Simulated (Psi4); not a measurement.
# CH3N (methanimine) at DSD-PBEP86/cc-pVTZ (density fitting for correlation)

Aim: the vertical ionisation energy of CH3N (methanimine) at DSD-PBEP86/cc-pVTZ (density fitting for correlation), from 2 runs. 

The calculation is run with Psi4 1.11.

2 further runs of the same task are left out: 2 set aside as unsound or not needed.

**What is known from experiment.**

The vibrational fundamentals are the best established values. They were measured by infrared absorption at $3.2\ \mathrm{K}$ on molecules isolated in solid para-hydrogen [2]. The matrix was deposited from methylamine, $\mathrm{Cl_2}$ and para-hydrogen, then photolysed to release Cl atoms and irradiated in the infrared [2]. Nine lines were assigned to methanimine, whose spectrum in this host was already known [2]; they match the nine modes of the molecule.

The N–H stretch lies at $3260.2\ \mathrm{cm^{-1}}$ and the two C–H stretches at $3022.4$ and $2912.1\ \mathrm{cm^{-1}}$ [2]. The C=N stretch is at $1637.4\ \mathrm{cm^{-1}}$, the $\mathrm{CH_2}$ scissor at $1450.2\ \mathrm{cm^{-1}}$ and the H–N–C bend at $1343.3\ \mathrm{cm^{-1}}$ [2]. The three lowest fundamentals are at $1125.1$, $1060.3$ and $1056.9\ \mathrm{cm^{-1}}$ [2]. The last two are an in-plane and an out-of-plane mode, so they are better matched by symmetry than by order.

Para-hydrogen perturbs the molecule little, and the gas-phase band origins lie within about $3\ \mathrm{cm^{-1}}$ of these lines. Anharmonicity matters far more: harmonic wavenumbers lie above the fundamentals, by roughly $100$ to $200\ \mathrm{cm^{-1}}$ for the N–H and C–H stretches and by some tens or less for the other modes.

The geometry comes from reference works and is not a fine test of a calculation. The C=N bond length is $1.273\ \mathrm{Å}$ and the N–H length $1.023\ \mathrm{Å}$ [4]; the H–N–C angle is $110.5^\circ$ [3].

The compiled first ionisation energy is $9.9\ \mathrm{eV}$ [1]. This is close to the known adiabatic threshold; the vertical energy is higher by about half an electronvolt.

The separate C–H lengths are doubtful. An older structure gives $1.081\ \mathrm{Å}$ for the bond anti to N–H and $1.103\ \mathrm{Å}$ for the syn bond [4]. The syn bond is indeed the longer, but the difference of $0.022\ \mathrm{Å}$ is several times too large. Their mean, $1.092\ \mathrm{Å}$, is the safer figure for comparison.

Sources

[1] a printed reference work, on gas-phase proton affinities and ionisation energies
[2] "A chemical link between methylamine and methylene imine and implications for interstellar glycine formation" (2022, doi:10.1038/s42004-022-00677-5)
[3] a printed reference work, on equilibrium geometries of small hydride molecules
[4] a printed reference work, on calculated and experimental geometries of small molecules

This is context; the session makes no direct comparison.

### 1 Starting point

The species is CH3N (5 atoms), meant as a singlet with charge 0. SMILES: `C=N`. Geometry: relaxed at PBE0-D4/def2-TZVP.

Bond lengths: C1–N2 1.261 Å, C1–H3 1.096 Å, C1–H4 1.092 Å, N2–H5 1.021 Å. Angles: C1–N2–H5 111.0°, N2–C1–H3 124.9°, N2–C1–H4 118.8°, H3–C1–H4 116.3°.

### 2 The energy at DSD-PBEP86/cc-pVTZ (density fitting for correlation)

Contents of ch3n.dat:

```
memory 1.6 GB

molecule mol {
  0 1
  C     -0.07029781    -0.73037915     0.07180959
  N      1.17767732     1.23644780    -0.42688913
  H     -2.06017942    -0.75702429     0.64760914
  H      0.86454970    -2.56416938    -0.06840809
  H      0.08825021     2.81531398    -0.22412152
  units au
  symmetry c1
  no_reorient
  no_com
}

set puream true
set e_convergence 1e-09
set d_convergence 1e-08
set scf_type pk
set dft_radial_points 99
set dft_spherical_points 590
set num_frozen_docc 2

e_tot, wfn = energy("dsd-pbep86/cc-pVTZ", return_wfn=True)
```

Run with:

```
$ psi4 -n 1 ch3n.dat ch3n.out
```

ch3n.out, shortened:

```text
[...]
  Running in c1 symmetry.
[...]
  Nuclear repulsion =   33.051917221447297
[...]
  Multiplicity = 1
[...]
  Nalpha       = 8
  Nbeta        = 8
[...]
    Number of basis functions: 102
[...]
   @RKS iter   1:   -94.21441123952994   -5.58763e-01   4.18410e-03 DIIS/ADIIS
[...]
   @RKS iter  10:   -94.29907825797198   -2.53237e-11   8.30030e-09 DIIS
[...]
    Orbital Energies [Eh]
    ---------------------
    Doubly Occupied:
       1A    -15.125122     2A    -10.907817     3A     -1.112382
       4A     -0.770096     5A     -0.626775     6A     -0.547445
       7A     -0.418283     8A     -0.377775
[...]
  @RKS Final Energy:   -94.29907825797198
   => Energetics <=
    Nuclear Repulsion Energy =             33.0519172214472974
    One-Electron Energy =                -192.1968611528270685
    Two-Electron Energy =                  68.6662158661395949
    DFT Exchange-Correlation Energy =      -3.8203501927318015
    Empirical Dispersion Energy =           0.0000000000000000
    VV10 Nonlocal Energy =                  0.0000000000000000
    Total Energy =                        -94.2990782579719848
[...]
 Multipole Moments:
 ------------------------------------------------------------------------------------
     Multipole            Electronic (a.u.)      Nuclear  (a.u.)        Total (a.u.)
 ------------------------------------------------------------------------------------
 L = 1.  Multiply by 2.5417464519 to convert [e a0] to [Debye]
 Dipole X            :         -7.4810166            6.7145749           -0.7664418
 Dipole Y            :         -3.9586696            3.7669800           -0.1916896
 Dipole Z            :          2.4368562           -2.2022868            0.2345694
 Magnitude           :                                                    0.8241363
[...]
```

Wall time 41 s (1 thread of Intel Xeon Platinum 8175M at 2.50GHz (Skylake/Cascade Lake), shared host); peak memory 0.72 GiB.

### 3 The doublet cation

Contents of run.py:

```python
import psi4

psi4.set_memory(1600000000)
psi4.set_num_threads(1)
psi4.core.set_output_file('psi4.out', False)

mol = psi4.geometry("""
1 2
C
N 1 1.26057
H 1 1.096289 2 124.89042
H 1 1.091746 3 116.2758 2 179.9989
H 2 1.020748 1 110.97286 4 179.99943
units angstrom
symmetry c1
""")

psi4.set_options({
    'basis': 'cc-pVTZ',
    'reference': 'uks',
    'puream': True,
    'e_convergence': 1e-09,
    'd_convergence': 1e-08,
    'scf_type': 'pk',
    'dft_radial_points': 99,
    'dft_spherical_points': 590,
    'num_frozen_docc': 2,
    'maxiter': 100,
})

E, wfn = psi4.energy("dsd-pbep86", molecule=mol, return_wfn=True)
print(f'dsd-pbep86 energy: {E:.10f} Eh')
```

Run with:

```
$ python run.py
```

psi4.out, shortened:

```text
[...]
  Running in c1 symmetry.
[...]
  Nuclear repulsion =   33.051912446804280
[...]
  Multiplicity = 2
[...]
  Nalpha       = 8
  Nbeta        = 7
[...]
    Number of basis functions: 102
[...]
   @UKS iter   1:   -93.88488288734774   -2.29236e-01   2.11631e-03 ADIIS/DIIS
[...]
   @UKS iter  16:   -93.93442320018043   -9.70601e-12   8.87618e-09 DIIS
[...]
   @S^2 Observed:                8.041012577E-01
[...]
    Orbital Energies [Eh]
    ---------------------
    Alpha Occupied:
       1A    -15.547883     2A    -11.236618     3A     -1.498740
       4A     -1.105882     5A     -0.986491     6A     -0.914912
       7A     -0.796895     8A     -0.781193
    Alpha Virtual:
       9A     -0.224095    10A     -0.119031    11A     -0.069711
      12A     -0.032011    13A      0.038982    14A      0.132846
      15A      0.152244    16A      0.157977    17A      0.188026
      18A      0.278314    19A      0.312047    20A      0.334183
      21A      0.342476    22A      0.343013    23A      0.348156
      24A      0.413935    25A      0.540455    26A      0.590086
[...]
  @UKS Final Energy:   -93.93442320018043
   => Energetics <=
    Nuclear Repulsion Energy =             33.0519124468042804
    One-Electron Energy =                -186.6580028428680293
    Two-Electron Energy =                  63.3935741011060969
    DFT Exchange-Correlation Energy =      -3.7219069052228009
    Empirical Dispersion Energy =           0.0000000000000000
    VV10 Nonlocal Energy =                  0.0000000000000000
    Total Energy =                        -93.9344232001804329
[...]
 Multipole Moments:
 ------------------------------------------------------------------------------------
     Multipole            Electronic (a.u.)      Nuclear  (a.u.)        Total (a.u.)
 ------------------------------------------------------------------------------------
 L = 1.  Multiply by 2.5417464519 to convert [e a0] to [Debye]
 Dipole X            :          0.0000077            0.0000079            0.0000157
 Dipole Y            :         -0.2894878            0.7525340            0.4630462
 Dipole Z            :          0.9189612           -1.3154888           -0.3965276
 Magnitude           :                                                    0.6096277
[...]
```

On the terminal:

```text
dsd-pbep86 energy: -94.1032599515 Eh
```

It took 68 s on 1 thread of Intel Xeon Platinum 8175M at 2.50GHz (Skylake/Cascade Lake), shared host; peak memory 0.71 GiB.

### 4 What came out

Level: DSD-PBEP86/cc-pVTZ (density fitting for correlation), 2 core orbitals frozen.

| quantity | value |
| --- | --- |
| singlet CH3N: total energy | -94.49587 Eh |
| singlet CH3N: HOMO energy (SCF part's orbitals) | -10.28 eV |
| singlet CH3N: LUMO energy (SCF part's orbitals) | 2.28 eV |
| singlet CH3N: HOMO–LUMO gap (SCF part's orbitals) | 12.56 eV |
| doublet cation: total energy | -94.10326 Eh |
| doublet cation: HOMO energy (SCF part's orbitals) (highest over α and β) | -20.33 eV |
| doublet cation: LUMO energy (SCF part's orbitals) (lowest over α and β) | -9.57 eV |
| doublet cation: ⟨S²⟩ | 0.804 |
| vertical ionisation energy (to the doublet cation) | 10.683 eV |

In words: The vertical ionisation energy comes to 10.68 eV (246 kcal/mol). −ε(HOMO) before ionisation, 10.28 eV, is 0.40 eV below this ionisation energy.
